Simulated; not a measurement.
# LiH: further runs on the relaxed cell, part 3 of 4

Aim: for LiH, compute bands, density of states and charges, repeat the electronic structure at other levels of theory and relax it again with other functionals.

DFT PBE, scalar-relativistic, plane waves, PAW. Steps at another level of theory say so in their titles or inputs.

### Step 9. The cell under PBEsol

input.yaml

```yaml
crystal:
  lattice:
    - [0.0, 2.0033987013, 2.0033987013]
    - [2.0033987013, 0.0, 2.0033987013]
    - [2.0033987013, 2.0033987013, 0.0]
  atoms:
    - { symbol: Li, position: [0.0, 0.0, 0.0] }
    - { symbol: H, position: [0.5, 0.5, 0.5] }
basis:
  ecutwfc: 420
kpoints:
  mp_grid: { grid: [10, 10, 10] }
hamiltonian:
  xc: pbesol
scf:
  occupations: { method: gaussian, width: 0.02 }
output:
  forces: true
  stress: true
  eigenvalues: true
  write_density: true
  write_potential: true
  elf: true
  volumetric_format: npy
relax:
  adjacent_minimum: "off"
  f_tol: 0.005
  max_steps: 50
  cell: { stress_tol: 0.05 }
```

Started as:

```console
$ dft run input.yaml --threads 1 --pin off --max-ram 2560MiB --backend cpu --events-out ev --progress --plain --runs-dir out
```

What it wrote:

```text
Warning: RAYON_NUM_THREADS=1 ignored (pool sized by the plan → 1); use --threads N
Engine: dft, aarch64-unknown-linux-gnu
Pseudopotentials: kind: paw
Pseudopotential: Li, paw, valence charge 3, recommended cutoff 420 eV (normal), Li.paw
Pseudopotential: H, paw, valence charge 1, recommended cutoff 420 eV (normal), H.paw
Functional definition: PBEsol
  exchange = pbesol_x
  correlation = pbesol_c
Crystal: 2 atoms, lattice volume = 16.082 Å³
Basis set: ecut = 420 eV, 331 PW (Γ), exchange–correlation on 40×40×40 points (8 copies of the dense FFT grid, shifted against one another)
Bands: 6, of which v1, the nominal top of the filled ones, is band 2 counted from 1 (1 counted from 0)
Symmetry: 48 space group operations
Space group: Fm-3m (ITA 225), of the structure as read, at distance tolerance 2.5e-5 Å
k-points: 47 of 1000
Non-local potential: Li, projectors of the file, l = 0: 3, l = 1: 2, l = 2: 1
Non-local potential: H, projectors of the file, l = 0: 2, l = 1: 1
PAW form: soft (Blöchl's): semilocal exchange-correlation on the pseudo side does not see the compensation charge
PAW one-centre angular grid: Li, 110 points (default); XC on 64 Gauss nodes
PAW one-centre angular grid: H, 110 points (default); XC on 64 Gauss nodes
Initial density: superposition of atomic densities (neutral atoms: chi_scale 0, normalization atom), corrected by the library's trained network
Initial wavefunctions: pseudopotential atomic-orbital guess
Functional: x = pbesol(κ = 0.804, μ = 0.12345679012345678), c = pbesol(β = 0.046)
SCF iter   1: F=—  HF=-219.505334 eV  |F-HF|=—  |Δ(HF+E_count)|=         —  Δρ=7.66e-3  dr2=6.41e-3  ethr=1.77e-3  ⟨swp⟩=5.1  Hψ=2281  notcnv=0
preconditioner: auto → none  [insulator: Δε(μ)=2.660 eV  Ē_g=13.997 eV  σ=0.020 eV  W_gap=1.00  n_scr=0 (ndim 8)  ℏωp=13.1 eV  f_vac=0.000  D(μ)=0.00/eV (n_scr^D=0)  ε∞_Penn≈1.9]
SCF iter   2: F=—  HF=-219.502791 eV  |F-HF|=—  |Δ(HF+E_count)|=   2.54e-3  Δρ=2.82e-3  dr2=8.35e-4  ethr=1.60e-4  ⟨swp⟩=1.3  Hψ=671  notcnv=0
SCF iter   3: F=—  HF=-219.502418 eV  |F-HF|=—  |Δ(HF+E_count)|=   3.72e-4  Δρ=1.45e-4  dr2=2.90e-6  ethr=2.09e-5  ⟨swp⟩=2.8  Hψ=417  notcnv=0
SCF iter   4: F=—  HF=-219.502416 eV  |F-HF|=—  |Δ(HF+E_count)|=   2.46e-6  Δρ=6.12e-5  dr2=4.50e-7  ethr=7.26e-8  ⟨swp⟩=2.0  Hψ=328  notcnv=0
iter 5 did not close the SCF: its close was put off for the readings that it lacked (scf_convergence_deferred on its scf_iter line)
SCF iter   5: F=-219.502416 eV  HF=-219.502416 eV  |F-HF|=6.48e-9  |Δ(HF+E_count)|=   1.59e-7  Δρ=1.09e-5  dr2=1.35e-8  ethr=1.13e-8  ⟨swp⟩=1.1  Hψ=288  notcnv=0
SCF iter   6: F=-219.502416 eV  HF=-219.502416 eV  |F-HF|=6.56e-11  |Δ(HF+E_count)|=   4.50e-9  Δρ=1.08e-6  dr2=1.35e-10  ethr=3.37e-10  ⟨swp⟩=3.7  Hψ=940  notcnv=0
SCF 1 converged in 6 iterations: F = -219.502416 eV  dr2 = 1.35e-10
relax step   1: F+E_penalty+E_count = -219.50241559 eV  Δ(F+E_penalty+E_count) = +0.000e0 eV  max|allowed force component| = 5.701e-31 eV/Å  Δτ_max = 0.0000 Å  P = -0.724 GPa  Ω = 16.082 Å³  (6 SCF iters, dr2 threshold 1.00e-7 eV, accepted)
Crystal: 2 atoms, lattice volume = 15.856 Å³
Initial density: handed on by an earlier stage of this run
Initial wavefunctions: those handed on with the density
iter 1 solved again at ethr=2.90e-6 eV; its pass at ethr=3.10e-3 eV (dr2=1.16e-4 eV) is discarded
SCF iter   1: F=—  HF=-219.503287 eV  |F-HF|=—  |Δ(HF+E_count)|=         —  Δρ=8.92e-4  dr2=1.16e-4  ethr=2.90e-6  ⟨swp⟩=1.0  Hψ=2709  notcnv=0
preconditioner: auto → none  [insulator: Δε(μ)=2.744 eV  Ē_g=14.170 eV  σ=0.020 eV  W_gap=1.00  n_scr=0 (ndim 8)  ℏωp=13.2 eV  f_vac=0.000  D(μ)=0.00/eV (n_scr^D=0)  ε∞_Penn≈1.9]
SCF iter   2: F=—  HF=-219.503245 eV  |F-HF|=—  |Δ(HF+E_count)|=   4.23e-5  Δρ=2.72e-4  dr2=1.19e-5  ethr=2.90e-6  ⟨swp⟩=1.0  Hψ=284  notcnv=0
SCF iter   3: F=-219.503240 eV  HF=-219.503240 eV  |F-HF|=1.11e-8  |Δ(HF+E_count)|=   4.80e-6  Δρ=2.40e-5  dr2=3.54e-8  ethr=5.00e-9  ⟨swp⟩=4.8  Hψ=1124  notcnv=0
SCF 2 converged in 3 iterations: F = -219.503240 eV  dr2 = 3.54e-8
relax step   2: F+E_penalty+E_count = -219.50323997 eV  Δ(F+E_penalty+E_count) = -8.244e-4 eV  max|allowed force component| = 4.473e-31 eV/Å  Δτ_max = 0.0000 Å  P = -0.216 GPa  Ω = 15.856 Å³  energy of the carried Pulay correction = +1.571e-4 eV  (3 SCF iters, dr2 threshold 2.00e-7 eV, accepted)
Crystal: 2 atoms, lattice volume = 15.761 Å³
iter 1 solved again at ethr=5.31e-7 eV; its pass at ethr=3.10e-3 eV (dr2=2.12e-5 eV) is discarded
SCF iter   1: F=—  HF=-219.503378 eV  |F-HF|=—  |Δ(HF+E_count)|=         —  Δρ=3.74e-4  dr2=2.12e-5  ethr=5.31e-7  ⟨swp⟩=1.0  Hψ=2573  notcnv=0
preconditioner: auto → none  [insulator: Δε(μ)=2.733 eV  Ē_g=14.218 eV  σ=0.020 eV  W_gap=1.00  n_scr=0 (ndim 8)  ℏωp=13.2 eV  f_vac=0.000  D(μ)=0.00/eV (n_scr^D=0)  ε∞_Penn≈1.9]
SCF iter   2: F=—  HF=-219.503369 eV  |F-HF|=—  |Δ(HF+E_count)|=   9.16e-6  Δρ=1.15e-4  dr2=2.23e-6  ethr=5.31e-7  ⟨swp⟩=1.0  Hψ=284  notcnv=0
SCF iter   3: F=-219.503368 eV  HF=-219.503368 eV  |F-HF|=2.63e-10  |Δ(HF+E_count)|=   8.94e-7  Δρ=1.30e-5  dr2=1.02e-8  ethr=2.93e-9  ⟨swp⟩=4.3  Hψ=1034  notcnv=0
SCF 3 converged in 3 iterations: F = -219.503368 eV  dr2 = 1.02e-8
relax step   3: F+E_penalty+E_count = -219.50336842 eV  Δ(F+E_penalty+E_count) = -1.284e-4 eV  max|allowed force component| = 1.652e-30 eV/Å  Δτ_max = 0.0000 Å  P = +0.006 GPa  Ω = 15.761 Å³  energy of the carried Pulay correction = +2.234e-4 eV  (3 SCF iters, dr2 threshold 1.17e-7 eV, accepted)
Initial wavefunctions: pseudopotential atomic-orbital guess (no wavefunctions were taken with the density)
iter 1 solved again at ethr=2.06e-7 eV; its pass at ethr=3.10e-3 eV (dr2=8.23e-6 eV) is discarded
SCF iter   1: F=—  HF=-219.503161 eV  |F-HF|=—  |Δ(HF+E_count)|=         —  Δρ=5.41e-5  dr2=5.92e-8  ethr=2.06e-7  ⟨swp⟩=2.0  Hψ=2969  notcnv=0
preconditioner: auto → none  [insulator: Δε(μ)=2.728 eV  Ē_g=14.215 eV  σ=0.020 eV  W_gap=1.00  n_scr=0 (ndim 8)  ℏωp=13.2 eV  f_vac=0.000  D(μ)=0.00/eV (n_scr^D=0)  ε∞_Penn≈1.9]
SCF iter   2: F=—  HF=-219.503160 eV  |F-HF|=—  |Δ(HF+E_count)|=   9.86e-7  Δρ=2.71e-5  dr2=1.42e-8  ethr=1.48e-9  ⟨swp⟩=2.0  Hψ=350  notcnv=0
SCF iter   3: F=—  HF=-219.503160 eV  |F-HF|=—  |Δ(HF+E_count)|=   5.18e-8  Δρ=8.40e-7  dr2=2.77e-11  ethr=3.56e-10  ⟨swp⟩=2.0  Hψ=329  notcnv=0
SCF iter   4: F=-219.503160 eV  HF=-219.503160 eV  |F-HF|=1.71e-13  |Δ(HF+E_count)|=  6.21e-11  Δρ=8.23e-8  dr2=4.54e-13  ethr=1.00e-12  ⟨swp⟩=4.0  Hψ=704  notcnv=0
SCF 4 converged in 4 iterations: F = -219.503160 eV  dr2 = 4.54e-13
relax step   4: F+E_penalty+E_count = -219.50316020 eV  Δ(F+E_penalty+E_count) = +2.082e-4 eV  max|allowed force component| = 9.696e-31 eV/Å  Δτ_max = 0.0000 Å  P = -0.002 GPa  Ω = 15.761 Å³  stress off target by 2.25e-3 GPa  SCF on the basis re-selected at this cell (its energy is not comparable with the rows above)  (4 SCF iters)
basis re-selected at this cell: Δ(F+E_penalty+E_count) = +2.082e-4 eV, ΔP = -0.008 GPa vs the last step (what re-selecting the basis moved, of the pressure what is left beyond the Pulay correction that the steps carried, after the strain that the cell walked since its last selection, with what the two solves' SCF thresholds leave and, on support functions, any second-order correction that the steps lacked; it is no measure of the basis error at this ecutwfc). This SCF's stress stands 2.25e-3 GPa from its target on what of the cell is left free (relax.cell.stress_tol is 5.00e-2 GPa) and its largest allowed force component is 9.70e-31 eV/Å (relax.f_tol is 5.00e-3 eV/Å): within both
SCF converged after 4 iterations
Free energy (F): -219.503160 eV
Harris-Foulkes:  -219.503160 eV  (|F-HF|=1.71e-13)
Internal energy: -219.503160 eV  (E = F + TS)
E sigma→0 (E₀):  -219.503160 eV
Fermi energy:    2.279053 eV
--- Per-component energies (eV) ---
  E_band       = -88.563449
  E_kinetic    = 35.776553
  E_local      = -123.240080  (includes V_loc(G=0)·N_el)
  E_nonlocal   = -31.715944
  E_hartree    = 34.370057
  E_xc         = -19.845746
  E_vxc        = -25.815276  (∫ρ·V_xc dr)
  E_paw        = -20.078543  (= ΣΔE_a)
  E_vpaw       = -12.307708  (= ΣTr[D̂ρ^β])
  E_aug_tail   = -0.001105  (compensation charges beyond the density's cutoff)
  E_ewald      = -94.768352
  E_smearing   = -0.000000  (= −TS)
  E_closure    = 0.000000  (closes the sum)
  Σ components = -219.503160   (vs F -219.503160, Δ=0.00e0)
--- Forces (eV/Å), atoms counted from 1 ---
  atom   1  Li    -0.00000000     0.00000000    -0.00000000
  atom   2  H      0.00000000    -0.00000000     0.00000000
  max |Σ_I F_I| component: 1.74e-30 eV/Å
--- Stress (GPa, compression-positive) ---
       -0.002253       0.000000       0.000000
        0.000000      -0.002253       0.000000
        0.000000       0.000000      -0.002253
  P = ⅓ Tr σ = -0.0023 GPa (-0.023 kbar)
--- Band table (eV; the first three rows and the last of 47) ---
  k-point 0: bands = ["-42.7864", "-4.7148", "17.2894", "18.8939", "18.8939", "18.8939"]
  k-point 1: bands = ["-42.7813", "-4.5362", "15.6650", "17.9340", "18.4802", "18.4802"]
  k-point 2: bands = ["-42.7679", "-4.0131", "12.2597", "16.6749", "17.8236", "17.8236"]
  k-point 46: bands = ["-42.7161", "0.6885", "5.1333", "6.9787", "12.5898", "18.6452"]
--- Relaxed structure (3 steps of the walk, 3 accepted, 1 SCFs on fresh bases) ---
  F+E_penalty+E_count = -219.50316020 eV   max|allowed force component| = 9.696e-31 eV/Å   (the final SCF, on the basis selected at the relaxed cell)
  cell:  # Å, volume = 15.7611 Å³
    - [-1.7833802115134557e-34, 1.9899957896411262, 1.9899957896411262]
    - [1.9899957896411262, 8.916901057567282e-34, 1.9899957896411262]
    - [1.9899957896411262, 1.9899957896411262, 5.095372032895593e-35]
  atoms:
    - { symbol: Li, position: [1.4394935327423551e-36, -2.4408803381270047e-36, -1.8150135847623676e-36] }
    - { symbol: H, position: [0.49999999999999994, 0.49999999999999994, 0.49999999999999994] }
```

Wall time 2 s (1 thread of Arm Neoverse V2, shared host); peak memory 0.26 GiB.

Relaxation path:

```
step  energy from step 1 (eV/cell)  largest force component (eV/Å)  pressure (GPa)  volume (Å³)
   1                        0.0000                          0.0000           -0.72        16.08
   2                       -0.0008                          0.0000           -0.22        15.86
   3                       -0.0010                          0.0000            0.01        15.76
   4                       -0.0007                          0.0000            0.00        15.76
```

Step 1 is the start. Step 4 repeats the geometry before it on a plane-wave basis chosen anew for that cell, so its energy need not be comparable with the rows above.

Lengths and angles in the start's conventional setting:

|  | before | after | change |
| --- | --- | --- | --- |
| a (Å) | 4.007 | 3.980 | -0.7 % |
| b (Å) | 4.007 | 3.980 | -0.7 % |
| c (Å) | 4.007 | 3.980 | -0.7 % |
| volume (Å³/atom) | 8.04 | 7.88 | -2.0 % |
| shortest distance (Å) | 2.003 | 1.990 | -0.7 % |
| space group (0.01 Å) | Fm-3m | Fm-3m | same |

Forces and stress were held to the start's 48 operations: a distortion of lower symmetry was not tested.

Axes a, b and c in the maps are those of this run's conventional cell (a, b, c = 3.980, 3.980, 3.980 Å).

Density in a lattice plane of the grid's cell (edges 3.98 and 3.98 Å, at 0.000 of the third edge), which holds Li and H.

Ten even steps from '0' (0.07 e/Å³) to '9' (9.43 e/Å³):
```
752000000001110000000025
220000000000000000000002
000000000000000000000000
000000000000000000000000
000000000000000000000000
000000000000000000000000
000000000000000000000000
000000000002220000000000
110000000025752000000001
110000000147974100000001
110000000025752000000001
000000000002220000000000
000000000000000000000000
000000000000000000000000
000000000000000000000000
000000000000000000000000
000000000000000000000000
220000000000000000000002
752000000001110000000025
974100000001110000000147
```
Columns run along the first of these edges and rows up along the second, over one cell in 24 and 20 even steps from the bottom left corner. Atoms in the plane (fractional): Li at (0.00, 0.00), Li at (0.50, 0.50), H at (0.00, 0.50), H at (0.50, 0.00).

ELF in the same plane.

Ten even steps from '0' (0.02) to '9' (1.00):
```
998300379999999997300389
774100379999999997300147
110000258999999985200001
000000135788888753100000
333321112333333321112333
888753100000000000135788
999985200001110000258999
999997300147774100379999
999997300389998300379999
999998300499999400389999
999997300389998300379999
999997300147774100379999
999985200001110000258999
888753100000000000135788
333321112333333321112333
000000135788888753100000
110000258999999985200001
774100379999999997300147
998300379999999997300389
999400389999999998300499
```
Columns run along the first of these edges and rows up along the second, over one cell in 24 and 20 even steps from the bottom left corner. Atoms in the plane (fractional): Li at (0.00, 0.00), Li at (0.50, 0.50), H at (0.00, 0.50), H at (0.50, 0.00).

Both are smooth fields of the valence electrons: close to the nuclei they are not physical.

Outside the cores ELF peaks at 1.00 at H.

[end of part 3 of 4]
